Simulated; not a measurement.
# Ge, Ge65 defect cell: relaxing cell and atoms, single point and relaxing the atoms, part 3 of 3

Aim: for Ge, Ge65 defect cell, 5 runs in a chain (relaxing cell and atoms, single point and relaxing the atoms).

DFT PBE, scalar-relativistic, plane waves, PAW. Earlier steps stand in the parts before.

## 5. Relaxing the atoms

It takes the final geometry of step 3: Ge added.

Contents of input.yaml:

```yaml
crystal:
  lattice:
    - [11.5204676306, 0.0, 0.0]
    - [0.0, 11.5204676306, 0.0]
    - [0.0, 0.0, 11.5204676306]
  atoms:
    - { symbol: Ge, position: [0.75, 0.0, 0.25] }
    - { symbol: Ge, position: [0.0, 0.25, 0.25] }
    - { symbol: Ge, position: [0.0, 0.0, 0.5] }
    - { symbol: Ge, position: [0.25, 0.0, 0.25] }
    - { symbol: Ge, position: [0.5, 0.25, 0.25] }
    - { symbol: Ge, position: [0.75, 0.5, 0.25] }
    - { symbol: Ge, position: [0.0, 0.75, 0.25] }
    - { symbol: Ge, position: [0.5, 0.0, 0.5] }
    - { symbol: Ge, position: [0.75, 0.25, 0.5] }
    - { symbol: Ge, position: [0.0, 0.5, 0.5] }
    - { symbol: Ge, position: [0.75, 0.0, 0.75] }
    - { symbol: Ge, position: [0.0, 0.25, 0.75] }
    - { symbol: Ge, position: [0.0, 0.0, 0.0] }
    - { symbol: Ge, position: [0.25, 0.5, 0.25] }
    - { symbol: Ge, position: [0.5, 0.75, 0.25] }
    - { symbol: Ge, position: [0.25, 0.25, 0.5] }
    - { symbol: Ge, position: [0.5, 0.5, 0.5] }
    - { symbol: Ge, position: [0.75, 0.75, 0.5] }
    - { symbol: Ge, position: [0.25, 0.0, 0.75] }
    - { symbol: Ge, position: [0.5, 0.25, 0.75] }
    - { symbol: Ge, position: [0.75, 0.5, 0.75] }
    - { symbol: Ge, position: [0.0, 0.75, 0.75] }
    - { symbol: Ge, position: [0.5, 0.0, 0.0] }
    - { symbol: Ge, position: [0.75, 0.25, 0.0] }
    - { symbol: Ge, position: [0.0, 0.5, 0.0] }
    - { symbol: Ge, position: [0.25, 0.75, 0.5] }
    - { symbol: Ge, position: [0.25, 0.5, 0.75] }
    - { symbol: Ge, position: [0.5, 0.75, 0.75] }
    - { symbol: Ge, position: [0.25, 0.25, 0.0] }
    - { symbol: Ge, position: [0.5, 0.5, 0.0] }
    - { symbol: Ge, position: [0.75, 0.75, 0.0] }
    - { symbol: Ge, position: [0.25, 0.75, 0.0] }
    - { symbol: Ge, position: [0.625, 0.125, 0.125] }
    - { symbol: Ge, position: [0.875, 0.375, 0.125] }
    - { symbol: Ge, position: [0.875, 0.125, 0.375] }
    - { symbol: Ge, position: [0.125, 0.125, 0.125] }
    - { symbol: Ge, position: [0.375, 0.375, 0.125] }
    - { symbol: Ge, position: [0.625, 0.625, 0.125] }
    - { symbol: Ge, position: [0.875, 0.875, 0.125] }
    - { symbol: Ge, position: [0.375, 0.125, 0.375] }
    - { symbol: Ge, position: [0.625, 0.375, 0.375] }
    - { symbol: Ge, position: [0.875, 0.625, 0.375] }
    - { symbol: Ge, position: [0.625, 0.125, 0.625] }
    - { symbol: Ge, position: [0.875, 0.375, 0.625] }
    - { symbol: Ge, position: [0.875, 0.125, 0.875] }
    - { symbol: Ge, position: [0.125, 0.625, 0.125] }
    - { symbol: Ge, position: [0.375, 0.875, 0.125] }
    - { symbol: Ge, position: [0.125, 0.375, 0.375] }
    - { symbol: Ge, position: [0.375, 0.625, 0.375] }
    - { symbol: Ge, position: [0.625, 0.875, 0.375] }
    - { symbol: Ge, position: [0.125, 0.125, 0.625] }
    - { symbol: Ge, position: [0.375, 0.375, 0.625] }
    - { symbol: Ge, position: [0.625, 0.625, 0.625] }
    - { symbol: Ge, position: [0.875, 0.875, 0.625] }
    - { symbol: Ge, position: [0.375, 0.125, 0.875] }
    - { symbol: Ge, position: [0.625, 0.375, 0.875] }
    - { symbol: Ge, position: [0.875, 0.625, 0.875] }
    - { symbol: Ge, position: [0.125, 0.875, 0.375] }
    - { symbol: Ge, position: [0.125, 0.625, 0.625] }
    - { symbol: Ge, position: [0.375, 0.875, 0.625] }
    - { symbol: Ge, position: [0.125, 0.375, 0.875] }
    - { symbol: Ge, position: [0.375, 0.625, 0.875] }
    - { symbol: Ge, position: [0.625, 0.875, 0.875] }
    - { symbol: Ge, position: [0.125, 0.875, 0.875] }
    - { symbol: Ge, position: [0.25, 0.25, 0.25] }
scf:
  occupations: { method: gaussian, width: 0.01 }
output:
  forces: true
  stress: false
  eigenvalues: true
hamiltonian:
  xc: pbe
kpoints:
  mp_grid: { grid: [3, 3, 3] }
relax:
  f_tol: 0.015
  adjacent_minimum: "off"
```

Run with:

```bash
> dft run input.yaml --threads 4 --pin off --max-ram 14336MiB --backend cpu --events-out ev --progress --plain --runs-dir out
```

Log (excerpt; [...] marks lines left out):

```text
Warning: RAYON_NUM_THREADS=4 ignored (pool sized by the plan → 4); use --threads N
[...]
Pseudopotentials: kind: paw
Pseudopotential: Ge, paw, valence charge 14, recommended cutoff 420 eV (normal), Ge.paw
Functional definition: PBE
[...]
Crystal: 65 atoms, lattice volume = 1529.010 Å³
Basis set: ecut = 420 eV, 29855 PW (Γ), exchange–correlation on 160×160×160 points (8 copies of the dense FFT grid, shifted against one another)
[...]
    - { symbol: Ge, position: [0.37440494398126317, 0.8732542314082404, 0.6267457685917595] }
    - { symbol: Ge, position: [0.12337073930449481, 0.37662926069550506, 0.8733800331454767] }
    - { symbol: Ge, position: [0.37440494398126317, 0.6267457685917595, 0.8732542314082404] }
    - { symbol: Ge, position: [0.6253324724391176, 0.8746675275608823, 0.8746675275608823] }
    - { symbol: Ge, position: [0.12559505601873677, 0.8732542314082404, 0.8732542314082404] }
    - { symbol: Ge, position: [0.24999999999999997, 0.24999999999999997, 0.24999999999999997] }
```

Run time: 5.1 min. Hardware: 4 threads of Intel Xeon 6975P-C (Granite Rapids), shared host; peak memory 7.8 GiB.

The steps of the relaxation:

| step | energy from step 1 (eV/cell) | largest force component (eV/Å) |
| --- | --- | --- |
| 1 | 0.0000 | 0.7403 |
| 2 | -0.5321 | 0.1423 |
| 3 | -0.5854 | 0.0553 |
| 4 | -0.5893 | 0.0061 |

Step 1 is the start.

## 6. The runs side by side

What follows sums up all 3 parts.

```
step            system  set    k mesh  energy above the lowest (eV)  gap on the mesh (eV)     time
   2                Ge    A  10×10×10                           n/a                  0.00      2 s
   3                Ge    B     3×3×3                           n/a                  0.00     37 s
   4  Ge65 defect cell    C     3×3×3                         0.353                  0.00  5.2 min
   5  Ge65 defect cell    C     3×3×3                         0.000                  0.00  5.1 min
```

Energies compare only among runs of one formula, size, charge, level and basis; each such set counts from its lowest member. The letters name the sets, whose settings differ as the inputs show.

```
                           quantity                                                                      value
relaxed cell, step 2 (conventional)  a = 5.760 Å, b = 5.760 Å, c = 5.760 Å, α = 90.00°, β = 90.00°, γ = 90.00°
```

What this shows: Measured lattice constant a of Ge: 5.6578 Å (quoted in “Tuning superconductivity in nanosecond laser annealed boron doped Si1-xGex epilayers”, 2024, arxiv:2404.02748). This calculation gives 5.760 Å (+1.8 %). 2 values of this kind are on record in papers (5.6578 to 5.658 Å); this one was drawn at random among those near their median. That is the cell relaxed with PBE, without thermal expansion or zero-point motion. Ge is measured to have a gap, so the metal found with PBE is a failure of that level.
